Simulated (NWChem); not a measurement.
# One shape, several levels: Br2 (bromine)

Wanted: a comparison of 4 runs (HF/STO-3G, HF/3-21G, B3LYP/6-31G*) of Br2 (bromine). 

The calculation is run with NWChem 7.3.0.

**Experimental background.**

Measured properties of the free Br₂ molecule

All values concern gaseous Br₂, and all except those from [15] are compiled in reference works. The equilibrium bond length of the ground state, from molecular spectroscopy, is 228.10 pm [2]. The rotational constants are Bₑ = 0.082107 cm⁻¹ and B₀ = 0.081948 cm⁻¹ [6]. For ⁷⁹Br₂ the harmonic wavenumber ωₑ is 325.321 cm⁻¹ from molecular spectroscopy [2] and 325.26 ± 0.1 cm⁻¹ from resonance Raman scattering of the gas [7]. Another compiled harmonic value is 323.2 cm⁻¹ [8]. The isotopologue matters at this level, since ωₑ of ⁷⁹Br⁸¹Br lies about 2 cm⁻¹ below that of ⁷⁹Br₂.

The spectroscopic dissociation energy D₀ is 1.9707 eV [2]. Spin-orbit coupling stabilises the separated atoms more than the molecule and lowers this energy by roughly 0.3 eV, which is decisive for a calculation that omits it; zero-point motion takes off a further 0.02 eV. At 298 K the bond dissociation energy is given as 46.1 kcal/mol [1] and 193 kJ/mol [3], which agree after conversion.

The formation enthalpy of the gas is 30.91 kJ/mol at 298 K, relative to liquid bromine [4], and 10.922 ± 0.03 kcal/mol at 0 K [5], where the stable element is solid. Both therefore include the cohesion of a condensed phase.

The first ionisation potential is 10.52 eV [12], and the average dipole polarizability is 7.02 × 10⁻²⁴ cm³ [11].

Two Rydberg states were reached from the ground state by (2+1) REMPI in a supersonic jet in helium, at a rotational temperature of about 25 K. The v = 1 level of [²Π₁/₂]c 5d; 0g⁺ was excited at a two-photon energy of about 81405 cm⁻¹ [15]. For the v = 2 level of [²Π₃/₂]c 6d; 0g⁺ the one-photon energy was 40666.5 cm⁻¹ [15], and the transition takes two such photons. These are energies of single vibronic levels, not vertical excitation energies.

Two other bond lengths are 2.284 Å [10] and an average length of 2.286 Å [9]; the equilibrium length above is the one to compare with a calculated energy minimum.

The electron affinity is less certain. It is given as 2.6 eV [14] and 2.53 eV [13], the latter an older value that later measurements place slightly lower.

An absorption maximum of 483 nm is given for ⁷⁹Br₂ [7]. It belongs to the ³Π(0u⁺) component and is not the maximum of the visible band as a whole, which lies near 415 nm.

Sources

[1] a printed reference work, on bond dissociation energies of gaseous molecules
[2] a printed reference work, on vibration-rotation spectra and constants of diatomic molecules
[3] a printed reference work, on chemical bond energies of small molecules
[4] a printed reference work, on standard thermodynamic data and third law
[5] a printed reference work, on enthalpies of formation of small gas molecules
[6] a printed reference work, on rotational constants and moments of inertia of molecules
[7] a printed reference work, on resonance Raman spectroscopy of diatomic species
[8] a printed reference work, on vibrational spectra and constants of diatomic molecules
[9] a printed reference work, on bond lengths and bond energies of small molecules
[10] a printed reference work, on preparation and properties of halogen fluorides
[11] a printed reference work, on average electric dipole polarizabilities of molecules
[12] a printed reference work, on ionic radii, ionisation potentials and electron affinities
[13] a printed reference work, on electron affinities and ionization energies of molecules
[14] a printed reference work, on molecular dipole moments, polarizabilities and electron affinities
[15] "Predissociation Dynamics of Br2 in the [2Π1/2]c5d; 0g+ and [2Π3/2]c6d; 0g+ Rydberg States by Velocity Map Imaging Study" (2022, doi:10.1021/acsomega.2c02921)

This is context; the session makes no direct comparison.

### 1 The system as given

The species is Br2 (2 atoms), meant as a singlet with charge 0. As SMILES, `BrBr`. The coordinates come from a PBE0-D4/def2-TZVP relaxation.

Bond lengths: Br1–Br2 2.281 Å.

### 2 Energy and forces at HF/STO-3G (run 1)

The input, mol.nw:

```
start mol
memory stack 880 mb heap 220 mb global 1100 mb
charge 0
geometry units atomic noautosym nocenter noautoz
  Br     1.83866572    -0.61489798     0.94206627
  Br    -1.83866572     0.61489798    -0.94206627
end
basis spherical bse
  Br library STO-3G
end
scf
  nopen 0
  rhf
  thresh 1e-08
  maxiter 80
end
task scf gradient
```

Run with:

```
$ nwchem mol.nw > mol.out
```

Standard output:

```text
[...]
  functions       =    36
[...]
  wavefunction    = RHF
[...]
         Total SCF energy =  -5089.327856468191
      One-electron energy =  -7689.541508581228
      Two-electron energy =   2316.059894606261
 Nuclear repulsion energy =    284.153757506776
        Time for solution =      0.6s
[...]
                         RHF ENERGY GRADIENTS
    atom               coordinates                        gradient
                 x          y          z           x          y          z
   1 Br      1.838666  -0.614898   0.942066   -0.002024   0.000677  -0.001037
   2 Br     -1.838666   0.614898  -0.942066    0.002024  -0.000677   0.001037
[...]
```

Run time: 1.7 s. Hardware: 1 thread of Intel Xeon Platinum 8488C (Sapphire Rapids), shared host; peak memory 0.1 GiB.

### 3 Energy and forces at HF/3-21G (run 2)

The input, struct.xyz:

```xyz
2
Br2 hf
Br     0.972980    -0.325390     0.498520
Br    -0.972980     0.325390    -0.498520
```

The input, struct.nw:

```
start struct
title "Br2 hf"
memory 2200 mb
geometry noautosym nocenter noautoz
 load format xyz struct.xyz
end
basis spherical bse
 * library 3-21G
end
scf
 thresh 1e-08
 maxiter 80
 print medium
end
task scf gradient
```

Run with:

```
$ nwchem struct.nw > struct.out
```

Standard output:

```text
[...]
  functions       =    44
[...]
  wavefunction    = RHF
[...]
         Total SCF energy =  -5120.069678464927
      One-electron energy =  -7706.365797122502
      Two-electron energy =   2302.142341230084
 Nuclear repulsion energy =    284.153777427491
        Time for solution =      1.2s
[...]
                         RHF ENERGY GRADIENTS
    atom               coordinates                        gradient
                 x          y          z           x          y          z
   1 Br      1.838666  -0.614898   0.942066   -0.053300   0.017825  -0.027309
   2 Br     -1.838666   0.614898  -0.942066    0.053300  -0.017825   0.027309
[...]
```

It took 2.3 s on 1 thread of Intel Xeon Platinum 8488C (Sapphire Rapids), shared host; peak memory 0.1 GiB.

Run 3 isn't shown in full; the table further down has it.

### 4 Energy and forces at B3LYP/6-31G(d) (Cartesian functions) (run 4)

The input, geom.xyz:

```xyz
2
Br2
Br     0.972980    -0.325390     0.498520
Br    -0.972980     0.325390    -0.498520
```

The input, run.py:

```python
from ase.io import read
from ase.calculators.nwchem import NWChem

molecule = read('geom.xyz')

calc = NWChem(
    label='geom',
    theory='dft',
    memory='2200 mb',
    basis='6-31G*',
    dft={'xc': 'b3lyp', 'mult': '1', 'grid': 'xfine', 'convergence': 'energy 1e-08', 'iterations': '100', 'mulliken': None},
)
molecule.calc = calc

forces = molecule.get_forces()
print("Total energy (eV):", round(molecule.get_potential_energy(), 6))
print("forces (eV/A):")
for s, f in zip(molecule.symbols, forces):
    print(f"{s:2s} {f[0]:10.5f} {f[1]:10.5f} {f[2]:10.5f}")
print("dipole (e A):", molecule.get_dipole_moment().round(4))
```

Run with:

```
$ export ASE_NWCHEM_COMMAND="nwchem PREFIX.nwi > PREFIX.nwo"
$ python run.py
```

Standard output:

```text
Total energy (eV): -140077.525666
forces (eV/A):
Br    0.62133   -0.20780    0.31835
Br   -0.62133    0.20780   -0.31835
dipole (e A): [ 0. -0.  0.]
```

The calculator wrote geom.nwi:

```
title "geom"

permanent_dir geom

scratch_dir geom

start geom

geometry units angstrom nocenter noautosym noautoz
  Br 9.7297999999999996e-01 -3.2539000000000001e-01 4.9852000000000002e-01
  Br -9.7297999999999996e-01 3.2539000000000001e-01 -4.9852000000000002e-01
end

memory 2200 mb

basis noprint
   * library 6-31G*
end

dft
  xc b3lyp
  mult 1
  grid xfine
  convergence energy 1e-08
  iterations 100
  mulliken
end

task dft gradient
```

geom.nwo:

```text
Northwest Computational Chemistry Package (NWChem) 7.3.0
             --------------------------------------------------------

           Job information
           ---------------

    nwchem branch   = 7.3.0
    use scalapack   = T
    input           = geom.nwi
    prefix          = geom.
    data base       = geom/geom.db
    status          = startup
    nproc           =        1

           Memory information
           ------------------

[... 5 lines left out ...]
    hardfail = no
[... 69 lines left out ...]
  convergence criterion.
[... 40 lines left out ...]
          Spatial weights used:  Erf1
[... 32 lines left out ...]
 1-e energy   =   -7729.902979
[... 42 lines left out ...]
           Coulomb energy =     2479.173030766144
[... 565 lines left out ...]
          Convergence on density requested:  1.00D-05
[... 26 lines left out ...]
          total energy or number of iterations.
[... 33 lines left out ...]
                 ----------------------------------------
                 |  Time  |  1-e(secs)   |  2-e(secs)   |
                 ----------------------------------------
                 |  CPU   |       0.00   |       2.33   |
                 ----------------------------------------
                 |  WALL  |       0.00   |       2.33   |
                 ----------------------------------------

 Task  times  cpu:       12.7s     wall:       12.7s
 Total times  cpu:       12.7s     wall:       12.7s
```

It took 14 s on 1 thread of Intel Xeon Platinum 8488C (Sapphire Rapids), shared host; peak memory 0.12 GiB.

### 5 Overview of the runs

```
run                               level  iteration cap  module   energy (Eh)  dipole moment (D)  HOMO energy (eV)  LUMO energy (eV)  wall time
  1                           HF/STO-3G             80     scf  -5089.327856               0.00             -8.44              4.50      1.7 s
  2                            HF/3-21G             80     scf  -5120.069678               0.00            -10.89              0.24      2.3 s
  3  B3LYP/6-31G* (spherical functions)            100     dft  -5147.736604               0.00             -7.81             -3.83       12 s
  4  B3LYP/6-31G* (Cartesian functions)            100     dft  -5147.754162               0.00             -7.81             -3.83       14 s
```

### 6 Results

| quantity | value |
| --- | --- |
| run 4: total energy | -5147.75416 Eh |
| run 4: dipole moment | 0.00 D |
| run 4: HOMO energy | -7.81 eV |
| run 4: LUMO energy | -3.83 eV |
| run 4: HOMO–LUMO gap | 3.98 eV |
| run 4: largest force on an atom | 0.728 eV/Å |

The HOMO–LUMO gap runs from 3.98 eV (B3LYP/6-31G*) to 12.94 eV (HF/STO-3G). The two ends differ in method and basis. In run 1 the basis is minimal, so the values are rough. All runs together took 30 s, the longest 14 s.
